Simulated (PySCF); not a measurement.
# SOF2 (thionyl fluoride) at M06-2X/cc-pVDZ

What is the vertical ionisation energy of SOF2 (thionyl fluoride) at M06-2X/cc-pVDZ? The job is set up through a Python script.

The calculation is run with PySCF 2.14.0.

**Experimental background.**

Rotational spectroscopy of the gas gives, in the A-reduction, $A = 8614.8$ MHz, $B = 8356.95$ MHz and $C = 4952.94$ MHz, as compiled in a reference work [4]. These constants include vibrational averaging, which usually leaves them a few tenths of a percent below those of the static equilibrium structure. That difference far exceeds the last digits quoted, so a calculation without vibrational corrections should not be judged by them.

The molecule is pyramidal, with sulfur at the apex. Compiled bond lengths are $141.2$ pm for S–O [1] and $1.585 \pm 0.005$ Å for S–F [2]. The F–S–O angle is $106.8^\circ$ [1] and the F–S–F angle $92.8 \pm 1^\circ$ [2]. A rigid molecule built from these four values, with the most abundant isotopes, reproduces the three rotational constants to roughly $0.1\,\%$. This shows that the figures are mutually consistent, but not that they are independent.

The total dipole moment is $1.63$ D, also a compiled value [3]. By symmetry it lies in the mirror plane that contains the S–O bond.

The F 1s binding energy depends most on an outside calibration. Gas-phase photoelectron spectroscopy with Mg K$\alpha$ radiation puts it at $693.6$ eV, on a scale where F 1s of CHF$_3$ lies at $694.4$ eV [5]. Any revision of that reference moves the value equally. A Hartree–Fock orbital energy omits the relaxation around the core hole and so overestimates the binding energy.

Sources

[1] a printed reference work, on bond angles and electron pair repulsion in molecules
[2] a printed reference work, on bond lengths and angles of inorganic molecules
[3] a printed reference work, on dielectric and dipole properties of inorganic substances
[4] a printed reference work, on rotational and centrifugal distortion constants of asymmetric rotors
[5] a printed reference work, on fluorine core-level binding energies from photoelectron spectroscopy

This is context; the session makes no direct comparison.

## Step 1: The structure to begin with

The species is SOF2 (4 atoms), meant as a singlet with charge 0. SMILES: `O=S(F)F`. The shape is that of a PBE0-D4/def2-TZVP optimisation.

Bond lengths: O1–S2 1.419 Å, S2–F3 1.588 Å, S2–F4 1.588 Å. Angles: O1–S2–F3 106.5°, O1–S2–F4 106.4°, F3–S2–F4 93.0°.

## Step 2: The energy at M06-2X/cc-pVDZ

geometry.xyz

```xyz
4
F2OS
O      0.932400     0.066600    -1.017800
S     -0.151300    -0.426200    -0.245700
F     -1.124400     0.804200     0.000400
F      0.343300    -0.444600     1.263100
```

input.py

```python
from pyscf import gto, dft

mol = gto.M(
    atom='geometry.xyz',
    max_memory=1860,
    verbose=4,
    basis='cc-pvdz',
)

mf = dft.RKS(mol, xc='m06-2x')
mf.conv_tol = 1e-10
mf.grids.level = 4
mf.kernel()
if not mf.converged:
    mf = mf.newton().run(mf.mo_coeff, mf.mo_occ)

e_final = mf.e_tot
print('E(%s) = %.9f' % ('M06-2X', e_final))
```

On the command line:

```console
$ OMP_NUM_THREADS=1 python input.py
```

The program printed:

```text
PySCF version 2.14.0

[INPUT] num. atoms = 4
[INPUT] num. electrons = 42
[INPUT] charge = 0
[INPUT] spin (= nelec alpha-beta = 2S) = 0
[INPUT] symmetry False subgroup None
[INPUT] Mole.unit = angstrom
[INPUT] Symbol           X                Y                Z      unit          X                Y                Z       unit  Magmom
[INPUT]  1 O      0.932400000000   0.066600000000  -1.017800000000 AA    1.761980638544   0.125855759896  -1.923363249582 Bohr   0.0
[INPUT]  2 S     -0.151300000000  -0.426200000000  -0.245700000000 AA   -0.285915562647  -0.805401274290  -0.464305708806 Bohr   0.0
[INPUT]  3 F     -1.124400000000   0.804200000000   0.000400000000 AA   -2.124808054461   1.519717749375   0.000755890450 Bohr   0.0
[INPUT]  4 F      0.343300000000  -0.444600000000   1.263100000000 AA    0.648742978563  -0.840172234982   2.386913067938 Bohr   0.0

nuclear repulsion = 193.929517224793
number of shells = 20
number of NR pGTOs = 119
number of NR cGTOs = 60
basis = cc-pvdz
ecp = {}

******** <class 'pyscf.dft.rks.RKS'> ********
method = RKS
initial guess = minao
damping factor = 0
level_shift factor = 0
DIIS = <class 'pyscf.scf.diis.CDIIS'>
diis_start_cycle = 1
diis_space = 8
diis_damp = 0
SCF conv_tol = 1e-10
SCF conv_tol_grad = None
SCF max_cycles = 50
direct_scf = True
direct_scf_tol = 1e-13
XC library pyscf.dft.libxc version 7.0.0
    S. Lehtola, C. Steigemann, M. J.T. Oliveira, and M. A.L. Marques.,  SoftwareX 7, 1–5 (2018)
XC functionals = m06-2x
    Y. Zhao and D. G. Truhlar.,  Theor. Chem. Acc. 120, 215 (2008)
    Y. Zhao and D. G. Truhlar.,  Theor. Chem. Acc. 120, 215 (2008)
radial grids:
    Treutler-Ahlrichs [JCP 102, 346 (1995); DOI:10.1063/1.469408] (M4) radial grids

becke partition: Becke, JCP 88, 2547 (1988); DOI:10.1063/1.454033
pruning grids: <function nwchem_prune>
grids dens level: 4
symmetrized grids: False
atomic radii adjust function: <function treutler_atomic_radii_adjust>
small_rho_cutoff = 0
Set gradient conv threshold to 1e-05
Initial guess from minao.
tot grids = 114624
init E= -673.783071330133
  HOMO = -0.350907135391375  LUMO = -0.033007930630669  gap/eV = 8.65048
cycle= 1 E= -672.75397708358  delta_E= 1.03  |g|= 0.975  |ddm|= 2.33
  HOMO = -0.334143950060262  LUMO = -0.0283392880662428  gap/eV = 8.32137
cycle= 2 E= -672.564316957851  delta_E= 0.19  |g|= 1.41  |ddm|= 1.48
  HOMO = -0.406902356230653  LUMO = 0.00158794360995618  gap/eV = 11.11559
cycle= 3 E= -672.930324680578  delta_E= -0.366  |g|= 0.205  |ddm|= 0.938
  HOMO = -0.394003860379542  LUMO = 0.0106868897970736  gap/eV = 11.01220
cycle= 4 E= -672.937529685137  delta_E= -0.00721  |g|= 0.0477  |ddm|= 0.151
  HOMO = -0.394404439288994  LUMO = 0.0132582608202321  gap/eV = 11.09307
cycle= 5 E= -672.937922187286  delta_E= -0.000393  |g|= 0.00744  |ddm|= 0.0342
  HOMO = -0.395506528134123  LUMO = 0.0126123673967555  gap/eV = 11.10548
cycle= 6 E= -672.937934655712  delta_E= -1.25e-05  |g|= 0.00125  |ddm|= 0.00699
  HOMO = -0.395265799667836  LUMO = 0.0129465112259668  gap/eV = 11.10802
cycle= 7 E= -672.937935798548  delta_E= -1.14e-06  |g|= 0.000367  |ddm|= 0.00304
  HOMO = -0.395344001805404  LUMO = 0.0128729856356777  gap/eV = 11.10815
cycle= 8 E= -672.937935912594  delta_E= -1.14e-07  |g|= 9.06e-05  |ddm|= 0.00111
  HOMO = -0.395332307609265  LUMO = 0.0128916233830374  gap/eV = 11.10834
cycle= 9 E= -672.937935917306  delta_E= -4.71e-09  |g|= 1.63e-05  |ddm|= 0.0002
  HOMO = -0.395333652313264  LUMO = 0.0128923830666392  gap/eV = 11.10840
cycle= 10 E= -672.937935917475  delta_E= -1.7e-10  |g|= 5.49e-06  |ddm|= 3.75e-05
  HOMO = -0.395334334123763  LUMO = 0.012892377110258  gap/eV = 11.10841
cycle= 11 E= -672.937935917485  delta_E= -9.55e-12  |g|= 3.94e-06  |ddm|= 9.35e-06
  HOMO = -0.395334272696261  LUMO = 0.012892333377108  gap/eV = 11.10841
Extra cycle  E= -672.937935917485  delta_E= -3.41e-13  |g|= 5.01e-06  |ddm|= 5.24e-06
converged SCF energy = -672.937935917485
E(M06-2X) = -672.937935917
```

Wall time 9 s (1 thread of Arm Neoverse V2, shared host); peak memory 0.32 GiB.

## Step 3: The doublet cation, same level

calc.py

```python
from pyscf import gto, dft

system = gto.M(
    atom='''
O        0.932400       0.066600      -1.017800
S       -0.151300      -0.426200      -0.245700
F       -1.124400       0.804200       0.000400
F        0.343300      -0.444600       1.263100
''',
    verbose=3,
    basis='cc-pvdz',
    max_memory=1860,
    charge=1,
    spin=1,
)

myscf = dft.UKS(system)
myscf.xc = 'm06-2x'
myscf.grids.level = 4
myscf.conv_tol = 1e-10
myscf.kernel()
if not myscf.converged:
    myscf = myscf.newton().run(myscf.mo_coeff, myscf.mo_occ)

e_final = myscf.e_tot
print(f'total energy: {e_final:.8f} hartree')
```

On the command line:

```console
$ OMP_NUM_THREADS=1 python calc.py
```

The program printed:

```text
WARN: HOMO -0.350907135391374 >= LUMO -0.350907135391377

converged SCF energy = -672.481387210942  <S^2> = 0.76140488  2S+1 = 2.0113725
total energy: -672.48138721 hartree
```

Wall time 21 s (1 thread of Arm Neoverse V2, shared host); peak memory 0.35 GiB.

## Step 4: Outcome

At M06-2X/cc-pVDZ:

```
                                          quantity          value
                        singlet SOF2: total energy  -672.93794 Eh
                       singlet SOF2: dipole moment         1.89 D
                         singlet SOF2: HOMO energy      -10.76 eV
                         singlet SOF2: LUMO energy        0.35 eV
                       singlet SOF2: HOMO–LUMO gap       11.11 eV
                      doublet cation: total energy  -672.48139 Eh
doublet cation: HOMO energy (highest over α and β)      -20.61 eV
 doublet cation: LUMO energy (lowest over α and β)      -14.15 eV
                              doublet cation: ⟨S²⟩          0.761
vertical ionisation energy (to the doublet cation)      12.423 eV
```

**Reading.** Removing an electron at fixed nuclei costs 12.42 eV (286 kcal/mol). −ε(HOMO) before ionisation, 10.76 eV, is 1.67 eV below this ionisation energy. Mulliken charges (singlet SOF2) run from -0.39 on O1 to +0.98 on S2. Mulliken charges (doublet cation) run from -0.13 on F3 to +1.29 on S2.
